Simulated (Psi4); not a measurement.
# CN (SMILES [C]#N): UTPSS/cc-pVTZ

What is the vertical doublet–quartet gap of CN at UTPSS/cc-pVTZ? 

The calculation is run with Psi4 1.11.

1 further run of the same task is left out (set aside as unsound or not needed).

**Experimental background.**

**Q: What is the bond length?**
A: Reference works give 1.1718 Å for the gas-phase molecule in its ²Σ ground state [1, 2]. This is the equilibrium separation, derived from molecular spectroscopy [1].

**Q: Where does the C–N stretch lie?**
A: The compiled harmonic wavenumber of gaseous ¹²C¹⁴N is 2068.705 cm⁻¹ [1], the value to set beside a harmonic calculation. Anharmonicity lowers the observed fundamental by roughly 26 cm⁻¹. A gas-phase fundamental of 2046.16 cm⁻¹, quoted from earlier work [4], lies only 22.5 cm⁻¹ below the harmonic value and so appears about 4 cm⁻¹ too high. In solid argon, infrared spectra place the band at 2044.4 cm⁻¹ [3, 4], and that of ¹³CN at 2002.2 cm⁻¹ [4]. These are fundamentals of the trapped radical, which the matrix may shift slightly from the gas.

**Q: What is known of electronic excitation, ionisation and electron attachment?**
A: Laser-induced fluorescence in acetonitrile or methane/nitrogen plasmas excites the B ²Σ⁺ ← X ²Σ⁺ transition at 387 nm [7]; this is a pump wavelength, not a measured absorption maximum. The compiled first ionisation energy is 14 eV [11], a rounded value. For the electron affinity, reference works give 3.82 eV [5] and 3.862 eV [6]; the second agrees with the accepted value, while the first is older and slightly low.

**Q: How strong is the bond, and what is the enthalpy of formation?**
A: The compiled dissociation energy D₀ is 755.6 kJ/mol [10], roughly 10 kJ/mol above the value now accepted. Compiled enthalpies of formation of the gas are 423 ± 4 kJ/mol [8] and, at 0 K, 456 ± 12 kJ/mol [9]. Both are old values, lying on either side of the roughly 440 kJ/mol now accepted, and the difference between them is far too large to come from temperature. None of these three energies is suited to a fine test.

Sources

[1] a printed reference work, on spectroscopic constants of diatomic molecules
[2] a printed reference work, on bond properties of heteronuclear diatomic molecules
[3] "Cyanides, Isocyanides, and Hydrides of Zn, Cd and Hg from Metal Atom and HCN Reactions: Matrix Infrared Spectra and Electronic Structure Calculations" (2021, doi:10.1002/cphc.202100011)
[4] "(Noble Gas) n ‐NC+ Molecular Ions in Noble Gas Matrices: Matrix Infrared Spectra and Electronic Structure Calculations" (2021, doi:10.1002/chem.202103142)
[5] a printed reference work, on molecular dipole moments, polarizabilities and electron affinities
[6] a printed reference work, on electron affinities and ionization of atoms and molecules
[7] a printed reference work, on laser-induced fluorescence detection of plasma species
[8] a printed reference work, on thermochemical and electrochemical data tables
[9] a printed reference work, on standard thermodynamic properties of substances
[10] a printed reference work, on spatial-energy parameters and molecular dissociation energies
[11] a printed reference work, on molecular orbital description of homonuclear diatomic molecules

This is context; the session makes no direct comparison.

## (1) The structure to begin with

The species is CN (2 atoms), meant as a doublet with charge 0. SMILES: `[C]#N`. Geometry: relaxed at PBE0-D4/def2-TZVP.

Bond lengths: C1–N2 1.160 Å.

## (2) Energy and gradient at UTPSS/cc-pVTZ

run.py

```python
import psi4

psi4.set_memory('1600 MB')
psi4.set_num_threads(1)
psi4.set_output_file('run.log', False)

molecule = psi4.geometry("""
0 2
C      0.93654827    -0.30311207     0.48225811
N     -0.93654827     0.30311207    -0.48225811
units au
symmetry c1
""")

options = {'reference': 'uks', 'puream': True, 'e_convergence': 1e-09, 'd_convergence': 1e-08, 'scf_type': 'pk', 'dft_radial_points': 99, 'dft_spherical_points': 590, 'maxiter': 200}
psi4.set_options(options)

E, wfn = psi4.gradient('tpss/cc-pVTZ', return_wfn=True)
psi4.oeprop(wfn, 'QUADRUPOLE', 'LOWDIN_CHARGES', 'WIBERG_LOWDIN_INDICES')
print('gradient / Eh bohr^-1')
print(E.np.round(6))
print(f'energy = {wfn.energy():.10f} Eh')
```

Run with:

```console
$ python run.py
```

run.log, cut to the lines that bear on the results:

```text
[...]
  Running in c1 symmetry.
[...]
  Nuclear repulsion =   19.157741520241903
[...]
  Multiplicity = 2
[...]
  Nalpha       = 7
  Nbeta        = 6
[...]
    Number of basis functions: 60
[...]
   @UKS iter   1:   -92.57756321289146   -2.86846e-01   1.12469e-02 DIIS/ADIIS
[...]
   @UKS iter  13:   -92.76523438148334   -6.39488e-13   2.08428e-09 DIIS
[...]
   @S^2 Observed:                7.578123542E-01
[...]
    Orbital Energies [Eh]
    ---------------------
    Alpha Occupied:
       1A    -14.167151     2A    -10.099541     3A     -0.897555
       4A     -0.458947     5A     -0.363212     6A     -0.354813
       7A     -0.354813
    Alpha Virtual:
       8A     -0.043179     9A     -0.043179    10A      0.158494
      11A      0.257497    12A      0.272117    13A      0.272117
      14A      0.424234    15A      0.500718    16A      0.500718
      17A      0.567484    18A      0.594632    19A      0.594633
      20A      0.793333    21A      0.793333    22A      0.857681
      23A      1.127605    24A      1.127605    25A      1.253156
[...]
  @UKS Final Energy:   -92.76523438148334
   => Energetics <=
    Nuclear Repulsion Energy =             19.1577415202419026
    One-Electron Energy =                -162.5659495586320986
    Two-Electron Energy =                  62.8360211124795072
    DFT Exchange-Correlation Energy =     -12.1930474555726391
    Empirical Dispersion Energy =           0.0000000000000000
    VV10 Nonlocal Energy =                  0.0000000000000000
    Total Energy =                        -92.7652343814833387
[...]
  -Total Gradient:
     Atom            X                  Y                   Z
    ------   -----------------  -----------------  -----------------
       1       -0.000000000000     0.000000000000    -0.026861407079
       2       -0.000000000000     0.000000000000     0.026863617032
[...]
 Multipole Moments:
 ------------------------------------------------------------------------------------
     Multipole            Electronic (a.u.)      Nuclear  (a.u.)        Total (a.u.)
 ------------------------------------------------------------------------------------
 L = 1.  Multiply by 2.5417464519 to convert [e a0] to [Debye]
 Dipole X            :         -0.0000000            0.0000000           -0.0000000
 Dipole Y            :          0.0000000           -0.0000000            0.0000000
 Dipole Z            :          0.4561221            0.0015550            0.4576771
 Magnitude           :                                                    0.4576771
 L = 2.  Multiply by 1.3450342976 to convert [e a0^2] to [Debye ang]
 Quadrupole XX       :         -8.0618242            0.0000000           -8.0618242
 Quadrupole XY       :         -0.0000000           -0.0000000           -0.0000000
[...]
```

The script printed:

```text
gradient / Eh bohr^-1
[[-0.        0.       -0.026861]
 [-0.        0.        0.026864]]
energy = -92.7652343815 Eh
```

Wall time 21 s (1 thread of Intel Xeon Platinum 8375C at 2.90GHz (Ice Lake), shared host); peak memory 0.71 GiB.

## (3) The quartet: a single-point energy at UTPSS/cc-pVTZ

job.json

```json
{
  "schema_name": "qcschema_input",
  "schema_version": 1,
  "molecule": {
    "schema_name": "qcschema_molecule",
    "schema_version": 2,
    "symbols": ["C", "N"],
    "geometry": [0.93654827, -0.30311207, 0.48225811, -0.93654827, 0.30311207, -0.48225811],
    "molecular_charge": 0,
    "molecular_multiplicity": 4,
    "fix_symmetry": "c1",
    "fix_com": true,
    "fix_orientation": true
  },
  "driver": "energy",
  "model": {
    "method": "tpss",
    "basis": "cc-pVTZ"
  },
  "keywords": {
    "reference": "uks",
    "puream": true,
    "e_convergence": 1e-09,
    "d_convergence": 1e-08,
    "scf_type": "pk",
    "dft_radial_points": 99,
    "dft_spherical_points": 590,
    "maxiter": 200
  }
}
```

Run with:

```console
$ psi4 --qcschema job.json -n 1 --memory 1600MB
```

stdout, cut to the lines that bear on the results:

```text
[...]
  Running in c1 symmetry.
[...]
  Nuclear repulsion =   19.157741520241903
[...]
  Multiplicity = 4
[...]
  Nalpha       = 8
  Nbeta        = 5
[...]
    Number of basis functions: 60
[...]
   @UKS iter   1:   -92.40199953756745   -1.11283e-01   8.20627e-03 ADIIS/DIIS
[...]
   @UKS iter  12:   -92.52936722938921   -2.71427e-12   7.88488e-09 DIIS
[...]
   @S^2 Observed:                3.758012555E+00
[...]
    Orbital Energies [Eh]
    ---------------------
    Alpha Occupied:
       1A    -14.176095     2A    -10.104040     3A     -0.948546
       4A     -0.477372     5A     -0.431870     6A     -0.380107
       7A     -0.369923     8A     -0.112019
    Alpha Virtual:
       9A     -0.059337    10A      0.148474    11A      0.241802
      12A      0.250785    13A      0.260529    14A      0.415489
      15A      0.462801    16A      0.488948    17A      0.541564
      18A      0.559915    19A      0.564042    20A      0.764763
      21A      0.784684    22A      0.839090    23A      1.085765
      24A      1.089220    25A      1.229182    26A      1.445510
[...]
  @UKS Final Energy:   -92.52936722938921
   => Energetics <=
    Nuclear Repulsion Energy =             19.1577415202419026
    One-Electron Energy =                -162.1210057905454391
    Two-Electron Energy =                  62.7214074532642769
    DFT Exchange-Correlation Energy =     -12.2875104123499508
    Empirical Dispersion Energy =           0.0000000000000000
    VV10 Nonlocal Energy =                  0.0000000000000000
    Total Energy =                        -92.5293672293892087
[...]
 Multipole Moments:
 ------------------------------------------------------------------------------------
     Multipole            Electronic (a.u.)      Nuclear  (a.u.)        Total (a.u.)
 ------------------------------------------------------------------------------------
 L = 1.  Multiply by 2.5417464519 to convert [e a0] to [Debye]
 Dipole X            :          1.2419316           -0.9365483            0.3053833
 Dipole Y            :         -0.4019488            0.3031121           -0.0988367
 Dipole Z            :          0.6395096           -0.4822581            0.1572515
 Magnitude           :                                                    0.3574293
[...]
```

The result, in JSON:

```text
{
 "driver": "energy",
 "model": {
  "method": "tpss",
  "basis": "cc-pVTZ"
 },
 "success": true,
 "return_result": -92.52936722938921,
 "properties": {
  "calcinfo_nbasis": 60,
  "calcinfo_nmo": 60,
  "calcinfo_nalpha": 8,
  "calcinfo_nbeta": 5,
  "calcinfo_natom": 2,
  "nuclear_repulsion_energy": 19.157741520241903,
  "return_energy": -92.52936722938921,
  "scf_one_electron_energy": -162.12100579054544,
  "scf_two_electron_energy": 62.72140745326428,
  "scf_xc_energy": -12.28751041234995,
  "scf_dipole_moment": [0.30538333094261816, -0.09883673543650628, 0.15725146553942015],
  "scf_total_energy": -92.52936722938921,
  "scf_iterations": 12
 }
}
```

It took 17 s on 1 thread of Intel Xeon Platinum 8375C at 2.90GHz (Ice Lake), shared host; peak memory 0.72 GiB.

## (4) Outcome

Level: UTPSS/cc-pVTZ.

| quantity | value |
| --- | --- |
| doublet: total energy | -92.76523 Eh |
| doublet: dipole moment | 1.16 D |
| doublet: HOMO energy (highest over α and β) | -9.44 eV |
| doublet: LUMO energy (lowest over α and β) | -7.37 eV |
| doublet: ⟨S²⟩ | 0.758 |
| doublet: largest force on an atom | 1.381 eV/Å |
| quartet: total energy | -92.52937 Eh |
| quartet: dipole moment | 0.91 D |
| quartet: HOMO energy (highest over α and β) | -3.05 eV |
| quartet: ⟨S²⟩ | 3.758 |
| vertical energy of the quartet above the doublet | 6.418 eV |

In words: At this shape the quartet lies 6.42 eV (619 kJ/mol) above the doublet. The largest force (doublet) is 1.38 eV/Å: the shape isn't a stationary point for this species at this level.
